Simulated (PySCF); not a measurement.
**B3LYP/STO-6G run of PF3 (SMILES FP(F)F)**

Aim: the vertical singlet–triplet gap of PF3 at B3LYP/STO-6G, from 2 runs. 

Program for the calculation: PySCF 2.14.0.

32 further runs of the same task are left out: 15 that didn't finish, 17 set aside as unsound or not needed.

**Experimental background.**

These values describe the free PF₃ molecule in the gas phase, a pyramidal symmetric top, and all come from reference works. The rotational constant for the axes perpendicular to the symmetry axis (A = B) is 7819.9 MHz, compiled from rotational spectroscopy [5]. Another compilation gives 0.260847 cm⁻¹ [4], which on conversion agrees to about 0.1 MHz.

All four fundamentals appear in two compilations each. The symmetric stretch ν₁ (A₁) is put at 893.2 cm⁻¹ [2] and 892 cm⁻¹ [3], and the symmetric bend ν₂ (A₁) at 486.5 cm⁻¹ [2] and 487 cm⁻¹ [3]. The degenerate stretch ν₃ (E) is put at 858.4 cm⁻¹ [2] and 860 cm⁻¹ [1], and the degenerate bend ν₄ (E) at 345.6 cm⁻¹ [2] and 344 cm⁻¹ [1]. Within each pair the difference is below 2 cm⁻¹. Because these are observed fundamentals, harmonic wavenumbers calculated for the static molecule should lie higher, by roughly 10 cm⁻¹ for the stretches.

The dipole moment is given as 1.03 D [9] and 1.0 D [7]. For the geometry, one work gives a P–F length of 157 pm and an F–P–F angle of 97.7° [6]. Another gives a length of 1.56 Å, from gas electron diffraction or microwave work [8].

The first ionisation energy is 12.30 eV [13]. This matches the vertical energy usually reported for PF₃; the adiabatic energy is lower. The electron affinity is given as −1 eV [13], the negative sign meaning that the anion lies above the neutral molecule and a free electron.

The enthalpy of formation is less settled. The standard value for the gas is given as −958.4 kJ/mol [10], whereas other compilations have about −919 kJ/mol. A value of −944.8 kJ/mol, derived from the reaction of CaF₂ with PCl₃ [12], is 13.6 kJ/mol less negative than the first. An older value for the ideal gas, formed from the elements at 0 K, is −224.0 ± 0.9 kcal/mol [11]. Any comparison must use the same reference form of phosphorus, since red phosphorus lies below white by roughly 18 kJ/mol per mole of atoms.

Three geometric values are doubtful. A P–F length of 1.54 Å [7] is an old value and is short against the usual 1.57 Å. The accompanying F–P–F angle of 104° [7] is also old and is clearly too wide, the usual angle being about 97.8°. An angle of 96.9°, from gas electron diffraction or microwave work [8], is much closer but still slightly low, and later gas-phase work favours the larger angle.

Sources

[1] a printed reference work, on vibrational frequencies and rotational constants of small molecules
[2] a printed reference work, on vibrational frequencies of pyramidal inorganic molecules and ions
[3] a printed reference work, on rotational constants, vibrational frequencies and rotation barriers of molecules
[4] a printed reference work, on rotational constants and geometries of four-atomic molecules
[5] a printed reference work, on rotational energy levels of symmetric rotor molecules
[6] a printed reference work, on bonding and geometry of period 3 fluorides
[7] a printed reference work, on dipole moments and bond data of small molecules
[8] a printed reference work, on shapes of AB3 molecules and bond angles
[9] a printed reference work, on dielectric and dipole properties of inorganic substances
[10] a printed reference work, on standard thermodynamic properties of inorganic substances
[11] a printed reference work, on enthalpies of formation of small gas molecules
[12] a printed reference work, on thermochemistry and electrode potentials of phosphorus compounds
[13] a printed reference work, on absolute electronegativity and hardness of atoms and ligands

This is context; the session makes no direct comparison.

## Step 1: The molecule

The species is PF3 (4 atoms), meant as a singlet with charge 0. As SMILES, `FP(F)F`. Geometry: relaxed at GFN2-xTB.

Bond lengths: P1–F2 1.597 Å, P1–F3 1.598 Å, P1–F4 1.598 Å. Angles: F2–P1–F3 94.0°, F2–P1–F4 93.9°, F3–P1–F4 94.0°.

## Step 2: The energy at B3LYP/STO-6G

The input, run.py:

```python
from pyscf import gto, dft

mol = gto.M(
    atom='P -0.004630 0.005090 0.642290; F 1.349610 -0.029560 -0.203150; F -0.648490 1.180250 -0.228190; F -0.696500 -1.155780 -0.210950',
    verbose=4,
    basis='sto-6g',
    max_memory=1860,
)

mf = dft.RKS(mol)
mf.xc = 'b3lyp'
mf.grids.level = 5
mf.conv_tol = 1e-10
mf.kernel()
if not mf.converged:
    mf = mf.newton().run(mf.mo_coeff, mf.mo_occ)

energy = mf.e_tot
print('Final energy', energy)
```

On the command line:

```console
$ OMP_NUM_THREADS=1 python run.py
```

What it wrote:

```text
PySCF version 2.14.0

[INPUT] num. atoms = 4
[INPUT] num. electrons = 42
[INPUT] charge = 0
[INPUT] spin (= nelec alpha-beta = 2S) = 0
[INPUT] symmetry False subgroup None
[INPUT] Mole.unit = angstrom
[INPUT] Symbol           X                Y                Z      unit          X                Y                Z       unit  Magmom
[INPUT]  1 P     -0.004630000000   0.005090000000   0.642290000000 AA   -0.008749431957   0.009618705974   1.213752192547 Bohr   0.0
[INPUT]  2 F      1.349610000000  -0.029560000000  -0.203150000000 AA    2.550393274974  -0.055860304242  -0.383897862205 Bohr   0.0
[INPUT]  3 F     -0.648490000000   1.180250000000  -0.228190000000 AA   -1.225468494519   2.230349258518  -0.431216604365 Bohr   0.0
[INPUT]  4 F     -0.696500000000  -1.155780000000  -0.210950000000 AA   -1.316194245760  -2.184107660250  -0.398637725977 Bohr   0.0

nuclear repulsion = 189.190298308544
number of shells = 14
number of NR pGTOs = 144
number of NR cGTOs = 24
basis = sto-6g
ecp = {}

******** <class 'pyscf.dft.rks.RKS'> ********
method = RKS
initial guess = minao
damping factor = 0
level_shift factor = 0
DIIS = <class 'pyscf.scf.diis.CDIIS'>
diis_start_cycle = 1
diis_space = 8
diis_damp = 0
SCF conv_tol = 1e-10
SCF conv_tol_grad = None
SCF max_cycles = 50
direct_scf = True
direct_scf_tol = 1e-13
XC library pyscf.dft.libxc version 7.0.0
    S. Lehtola, C. Steigemann, M. J.T. Oliveira, and M. A.L. Marques.,  SoftwareX 7, 1–5 (2018)
XC functionals = b3lyp
    P. J. Stephens, F. J. Devlin, C. F. Chabalowski, and M. J. Frisch.,  J. Phys. Chem. 98, 11623 (1994)
radial grids:
    Treutler-Ahlrichs [JCP 102, 346 (1995); DOI:10.1063/1.469408] (M4) radial grids

becke partition: Becke, JCP 88, 2547 (1988); DOI:10.1063/1.454033
pruning grids: <function nwchem_prune>
grids dens level: 5
symmetrized grids: False
atomic radii adjust function: <function treutler_atomic_radii_adjust>
small_rho_cutoff = 0
Set gradient conv threshold to 1e-05
Initial guess from minao.
tot grids = 175224
init E= -638.448254862494
  HOMO = -0.328644187985147  LUMO = 0.0542985880055105  gap/eV = 10.42040
cycle= 1 E= -637.879030860601  delta_E= 0.569  |g|= 0.656  |ddm|= 2.65
  HOMO = -0.0836085095454113  LUMO = 0.181726370473799  gap/eV = 7.22013
cycle= 2 E= -637.860324074796  delta_E= 0.0187  |g|= 0.744  |ddm|=  2.2
  HOMO = -0.146699038986612  LUMO = 0.211013770229609  gap/eV = 9.73386
cycle= 3 E= -638.071777796726  delta_E= -0.211  |g|= 0.00594  |ddm|= 1.13
  HOMO = -0.149783086198697  LUMO = 0.210688121390239  gap/eV = 9.80892
cycle= 4 E= -638.071790278423  delta_E= -1.25e-05  |g|= 0.00156  |ddm|= 0.0103
  HOMO = -0.149780541944437  LUMO = 0.210724498961875  gap/eV = 9.80984
cycle= 5 E= -638.071790510826  delta_E= -2.32e-07  |g|= 0.00142  |ddm|= 0.00517
  HOMO = -0.149777713924257  LUMO = 0.210806394319592  gap/eV = 9.81199
cycle= 6 E= -638.071791369744  delta_E= -8.59e-07  |g|= 2.65e-05  |ddm|= 0.00255
  HOMO = -0.149777054297704  LUMO = 0.210801926082722  gap/eV = 9.81185
cycle= 7 E= -638.071791370257  delta_E= -5.12e-10  |g|= 2.66e-06  |ddm|= 8.87e-05
  HOMO = -0.149776889840033  LUMO = 0.210801856721271  gap/eV = 9.81185
cycle= 8 E= -638.07179137026  delta_E= -3.18e-12  |g|= 3.29e-07  |ddm|= 4.47e-06
  HOMO = -0.149776901715142  LUMO = 0.210801867168571  gap/eV = 9.81185
Extra cycle  E= -638.071791370259  delta_E= 4.55e-13  |g|= 4.49e-07  |ddm|= 1.38e-06
converged SCF energy = -638.071791370259
Final energy -638.0717913702592
```

It took 3.6 s on 1 thread of Arm Neoverse V2, shared host; peak memory 0.22 GiB.

## Step 3: The triplet

The input, run.py:

```python
from pyscf import gto, dft

molecule = gto.M(
    atom='''
P     -0.008749     0.009619     1.213752
F      2.550393    -0.055860    -0.383898
F     -1.225468     2.230349    -0.431217
F     -1.316194    -2.184108    -0.398638
''',
    spin=2,
    unit='bohr',
    basis='sto-6g',
    charge=0,
    verbose=3,
    max_memory=1860,
)

ks = dft.UKS(molecule)
ks.xc = 'b3lyp'
ks.grids.level = 5
ks.conv_tol = 1e-10
ks.kernel()
if not ks.converged:
    ks = ks.newton().run(ks.mo_coeff, ks.mo_occ)

e_tot = ks.e_tot
print('Final energy', e_tot)
```

On the command line:

```console
$ OMP_NUM_THREADS=1 python run.py
```

What it wrote:

```text
WARN: HOMO 0.0542985531561336 >= LUMO -0.328644188013811

WARN: HOMO 0.117302728126246 >= LUMO -0.0149890364149974

WARN: HOMO 0.121998285365563 >= LUMO -0.0597437150470278

WARN: HOMO 0.13228216304015 >= LUMO -0.0548745567238655

WARN: HOMO 0.129658987567999 >= LUMO -0.0529050647656124

WARN: HOMO 0.129274477841523 >= LUMO -0.0526893946939613

WARN: HOMO 0.129602769502258 >= LUMO -0.0520727920230184

WARN: HOMO 0.129552508127699 >= LUMO -0.0520856993718197

WARN: HOMO 0.129526848359934 >= LUMO -0.0520893918751024

WARN: HOMO 0.129523937699103 >= LUMO -0.0520880144222577

WARN: HOMO 0.129509095990407 >= LUMO -0.0520844924406267

WARN: HOMO 0.129250119907392 >= LUMO -0.0520445974389772

WARN: HOMO 0.129421449918114 >= LUMO -0.0520688583810787

WARN: HOMO 0.127579314078263 >= LUMO -0.0518511348716161

WARN: HOMO 0.128485053212771 >= LUMO -0.0519528563960142

WARN: HOMO 0.129263751322951 >= LUMO -0.0520362840223522

WARN: HOMO 0.128826403211614 >= LUMO -0.0519821568522026

WARN: HOMO 0.129549867481437 >= LUMO -0.0520541094451636

WARN: HOMO 0.129404585085746 >= LUMO -0.0520392651307954

WARN: HOMO 0.129247224382174 >= LUMO -0.052023324397995

WARN: HOMO 0.129366079823407 >= LUMO -0.0520351362517279

WARN: HOMO 0.129375403151181 >= LUMO -0.0520360590314573

WARN: HOMO 0.129380396292606 >= LUMO -0.0520365572445592

WARN: HOMO 0.129380052810977 >= LUMO -0.0520364844563769

converged SCF energy = -637.80076843389  <S^2> = 2.0033448  2S+1 = 3.002229
Final energy -637.8007684338897
```

It took 12 s on 1 thread of Arm Neoverse V2, shared host; peak memory 0.23 GiB.

## Step 4: Outcome

At B3LYP/STO-6G:

| quantity | value |
| --- | --- |
| singlet: total energy | -638.07179 Eh |
| singlet: dipole moment | 1.12 D |
| singlet: HOMO energy | -4.08 eV |
| singlet: LUMO energy | 5.74 eV |
| singlet: HOMO–LUMO gap | 9.81 eV |
| triplet: total energy | -637.80077 Eh |
| triplet: dipole moment | 1.02 D |
| triplet: ⟨S²⟩ | 2.003 |
| vertical energy of the triplet above the singlet | 7.375 eV |

What this shows: At this shape the triplet lies 7.37 eV (170 kcal/mol) above the singlet. In a minimal basis such a difference can be off by several eV, whatever the method.
